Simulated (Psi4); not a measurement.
# CH3F (fluoromethane): CEPA(3)/heavy-aug-cc-pVDZ

What is the energy change on altering one bond length of CH3F (fluoromethane) at CEPA(3)/heavy-aug-cc-pVDZ? 

Program for the calculation: Psi4 1.11.

**Experimental background.**

The species is fluoromethane, a symmetric top of C₃ᵥ symmetry, and most of the values are compiled ones from reference works. The compiled geometry has a C–F bond of 1.383 Å, a C–H bond of 1.100 Å and an H–C–H angle of 110.6° [6]; a rounded C–F length of 139 pm is also tabulated [10]. Hard X-ray diffraction on the fluid near and above its critical point gave a C–F distance of 1.416 ± 0.008 Å, independent of density [9]. This distance, called an equilibrium one in the source, comes from a Debye-equation fit with a separate displacement parameter [9]. It exceeds the compiled 1.383 Å by 0.033 Å, about four times its stated uncertainty, and is unusually long for this molecule, so it is a poor reference for the free-molecule geometry. The rotational constant B, perpendicular to the symmetry axis, is 25536.12 MHz [8]. An older microwave value of 0.851204 cm⁻¹ [7] is about 0.07% lower on conversion; the former is preferred because it matches the well-established ground-state constant.

The C–F stretch ν₃ of the isolated monomer lies at 1048.6 cm⁻¹ in the infrared [13]. An older compiled value puts the CH₃ deformation ν₂ at 1468 cm⁻¹ [14], but this figure is closer to the degenerate deformation ν₅, which lies slightly above ν₂, so the assignment is doubtful. The electric dipole moment is given as 6.19 × 10⁻³⁰ C m [1], 1.85 D [2] and 1.858 D [3], which agree to within 0.01 D. The mean static polarisability, from the dielectric constant, is 3.30 × 10⁻⁴⁰ C² m² J⁻¹ [1].

Photoelectron spectroscopy gives an adiabatic ionisation energy of 12.54 eV and a vertical one of 13.05 eV for the 2e orbital [4]; another compilation has 12.47 eV for the first ionisation energy [5]. The vertical value is the one to set beside a calculation at the fixed geometry of the neutral molecule. Core-level binding energies from X-ray photoelectron spectroscopy are 293.6 ± 0.2 eV for C 1s and 692.4 ± 0.2 eV for F 1s [11]. The proton affinity is 598.9 kJ/mol [12], and the C–F bond strength, for dissociation into CH₃ and F, is 460 kJ/mol [10]. Relative to a static calculation, anharmonicity lowers the C–F stretch by roughly 20–30 cm⁻¹, zero-point energy lowers the bond strength by roughly 25 kJ/mol, and the dielectric polarisability includes a positive vibrational part beyond the electronic one.

The compiled ¹H NMR shifts of the methyl protons are 4.26 ppm [18], 4.3 ppm [17] and 4.5 ppm [16], and the geminal ²J(H–H) coupling is −9.6 Hz [15]; these are suited only to coarse comparison.

Sources

[1] a printed reference work, on molecular polarisabilities and hyperpolarisabilities of small molecules
[2] a printed reference work, on gas-phase electric dipole moments of small molecules
[3] a printed reference work, on permittivity and dipole moments of gases
[4] a printed reference work, on ionization energies of small gas-phase molecules
[5] a printed reference work, on gas-phase proton affinities and ionisation energies
[6] a printed reference work, on calculated and experimental geometries of small molecules
[7] a printed reference work, on microwave rotational spectroscopy of symmetric top molecules
[8] a printed reference work, on rotational energy levels of symmetric rotor molecules
[9] "The structure of fluid trifluoromethane and methylfluoride" (2000, arXiv:cond-mat/0006157)
[10] a printed reference work, on naming, properties and preparation of alkyl halides
[11] a printed reference work, on core-level binding energies of small gas molecules
[12] a printed reference work, on gas-phase proton affinities of small molecules
[13] a printed reference work, on infrared predissociation spectroscopy of size-selected molecular clusters
[14] a printed reference work, on photoelectron spectra of fluoromethanes and halogenated ethane
[15] a printed reference work, on geminal proton coupling constants in NMR spectroscopy
[16] a printed reference work, on proton NMR chemical shifts of organic groups
[17] a printed reference work, on proton NMR shifts, units and azeotrope tables
[18] a printed reference work, on proton NMR chemical shifts and substituent effects

The runs below aren't set against these values.

## Step 1: The system as given

The species is CH3F (5 atoms), meant as a singlet with charge 0. As SMILES, `CF`. Geometry: relaxed at PBE0-D4/def2-TZVP.

Bond lengths: C1–F2 1.376 Å, C1–H3 1.092 Å, C1–H4 1.092 Å, C1–H5 1.092 Å. Angles: F2–C1–H3 109.1°, F2–C1–H4 109.1°, F2–C1–H5 109.1°, H3–C1–H4 109.9°, H3–C1–H5 109.9°, H4–C1–H5 109.9°.

## Step 2: The energy at CEPA(3)/heavy-aug-cc-pVDZ

ch3f.xyz reads:

```xyz
5
CH3F
C     -0.050700     0.032900     0.007800
F      1.094100    -0.710500    -0.168600
H     -0.918700    -0.626900    -0.058000
H     -0.104800     0.796000    -0.772000
H     -0.019800     0.508500     0.990700
```

run.py reads:

```python
import numpy as np
from ase.calculators.psi4 import Psi4
from ase.io import read

atoms = read('ch3f.xyz')
calc = Psi4(atoms=atoms, method='cepa(3)', basis='heavy-aug-cc-pVDZ', memory='1600MB', num_threads=1, charge=0, multiplicity=1, label='calc')
calc.psi4.set_options({'scf_type': 'direct', 'freeze_core': True})
atoms.calc = calc

print(f'energy: {atoms.get_potential_energy():.6f} eV')
```

Run with:

```console
$ python run.py
```

calc.dat:

```text
[...]
  Running in c1 symmetry.
[...]
  Nuclear repulsion =   37.451250055602642
[...]
  Multiplicity = 1
[...]
  Nalpha       = 9
  Nbeta        = 9
[...]
    Number of basis functions: 61
[...]
   @DF-RHF iter   1:  -139.02303231005766   -5.79953e-01   4.15681e-03 DIIS/ADIIS
[...]
   @RHF iter  16:  -139.05693961669044   -1.10845e-12   5.05914e-09 DIIS
[...]
    Orbital Energies [Eh]
    ---------------------
    Doubly Occupied:
       1A    -26.291789     2A    -11.316390     3A     -1.596330
       4A     -0.956376     5A     -0.697614     6A     -0.697600
       7A     -0.678280     8A     -0.529132     9A     -0.529107
[...]
  @RHF Final Energy:  -139.05693961669044
   => Energetics <=
    Nuclear Repulsion Energy =             37.4512500556026424
    One-Electron Energy =                -266.4311410546623620
    Two-Electron Energy =                  89.9229513823692486
    Total Energy =                       -139.0569396166904426
[...]
 Multipole Moments:
 ------------------------------------------------------------------------------------
     Multipole            Electronic (a.u.)      Nuclear  (a.u.)        Total (a.u.)
 ------------------------------------------------------------------------------------
 L = 1.  Multiply by 2.5417464519 to convert [e a0] to [Debye]
 Dipole X            :          2.4000684           -3.0609235           -0.6608551
 Dipole Y            :         -1.5587151            1.9878344            0.4291193
 Dipole Z            :         -0.3698022            0.4716312            0.1018290
 Magnitude           :                                                    0.7945074
[...]
      * SCS-MP2 total energy:                 -139.410376227875
[...]
      * MP2 total energy:                     -139.414421949020
[...]
```

The script printed:

```text
energy: -3794.133540 eV
```

Run time: 4.5 s. Hardware: 1 thread of Intel Xeon Platinum 8488C (Sapphire Rapids), shared host; peak memory 0.32 GiB.

## Step 3: The distorted shape at the same level

calc.py reads:

```python
import psi4

psi4.set_memory('1600 MB')
psi4.set_num_threads(1)
psi4.set_output_file('output.dat', False)

molecule = psi4.geometry("""
0 1
C     -0.081600    -0.442694    -0.975088
F      1.063200    -1.186094    -1.151488
H     -0.949600    -1.102494    -1.040888
H     -0.135700     0.320406    -1.754888
H     -0.019800     0.508500     0.990700
symmetry c1
""")

psi4.set_options({
    'basis': 'heavy-aug-cc-pVDZ',
    'scf_type': 'direct',
    'freeze_core': True,
})

result, w = psi4.energy('cepa(3)', return_wfn=True)
print(f'cepa(3) energy: {result:.10f} Eh')
```

Run with:

```console
$ python calc.py
```

output.dat:

```text
[...]
  Running in c1 symmetry.
[...]
  Nuclear repulsion =   35.050613823128359
[...]
  Multiplicity = 1
[...]
  Nalpha       = 9
  Nbeta        = 9
[...]
    Number of basis functions: 61
[...]
   @DF-RHF iter   1:  -138.81772685653510   -7.24605e-01   4.38392e-03 DIIS/ADIIS
[...]
   @RHF iter  18:  -138.87748388067374   -3.12639e-13   2.11947e-09 DIIS
[...]
    Orbital Energies [Eh]
    ---------------------
    Doubly Occupied:
       1A    -26.337610     2A    -11.410284     3A     -1.634638
       4A     -0.957003     5A     -0.736773     6A     -0.717689
       7A     -0.683710     8A     -0.567499     9A     -0.369965
[...]
  @RHF Final Energy:  -138.87748388067374
   => Energetics <=
    Nuclear Repulsion Energy =             35.0506138231283586
    One-Electron Energy =                -261.0258529383758628
    Two-Electron Energy =                  87.0977552345737820
    Total Energy =                       -138.8774838806737364
[...]
 Multipole Moments:
 ------------------------------------------------------------------------------------
     Multipole            Electronic (a.u.)      Nuclear  (a.u.)        Total (a.u.)
 ------------------------------------------------------------------------------------
 L = 1.  Multiply by 2.5417464519 to convert [e a0] to [Debye]
 Dipole X            :          2.4329853           -3.0336665           -0.6006812
 Dipole Y            :         -2.3323672            2.4073572            0.0749900
 Dipole Z            :         -1.8739591            1.3386394           -0.5353196
 Magnitude           :                                                    0.8080894
[...]
      * SCS-MP2 total energy:                 -139.255993937278
[...]
      * MP2 total energy:                     -139.257112105481
[...]
```

Standard output:

```text
cepa(3) energy: -139.2898415542 Eh
```

It took 5.1 s on 1 thread of Intel Xeon Platinum 8488C (Sapphire Rapids), shared host; peak memory 0.31 GiB.

## Step 4: Results

At CEPA(3)/heavy-aug-cc-pVDZ, 2 core orbitals frozen:

| quantity | value |
| --- | --- |
| first shape: total energy | -139.43184 Eh |
| first shape: HOMO energy (Hartree–Fock orbitals) | -14.40 eV |
| first shape: LUMO energy (Hartree–Fock orbitals) | 2.09 eV |
| first shape: HOMO–LUMO gap (Hartree–Fock orbitals) | 16.49 eV |
| first shape: correlation energy (2 core orbitals frozen) | -374.9 mEh |
| distorted shape: total energy | -139.28984 Eh |
| distorted shape: HOMO energy (Hartree–Fock orbitals) | -10.07 eV |
| distorted shape: LUMO energy (Hartree–Fock orbitals) | 0.70 eV |
| distorted shape: HOMO–LUMO gap (Hartree–Fock orbitals) | 10.77 eV |
| distorted shape: correlation energy (2 core orbitals frozen) | -412.4 mEh |
| energy change with the C1–H5 bond stretched from 1.092 to 2.185 Å | 3.864 eV |

**Reading.** With the C1–H5 bond stretched from 1.092 to 2.185 Å the energy rises by 3.86 eV (373 kJ/mol). The first shape isn't relaxed at this level, so the change isn't measured from a minimum. A restricted reference can't describe the breaking bond well at this length.
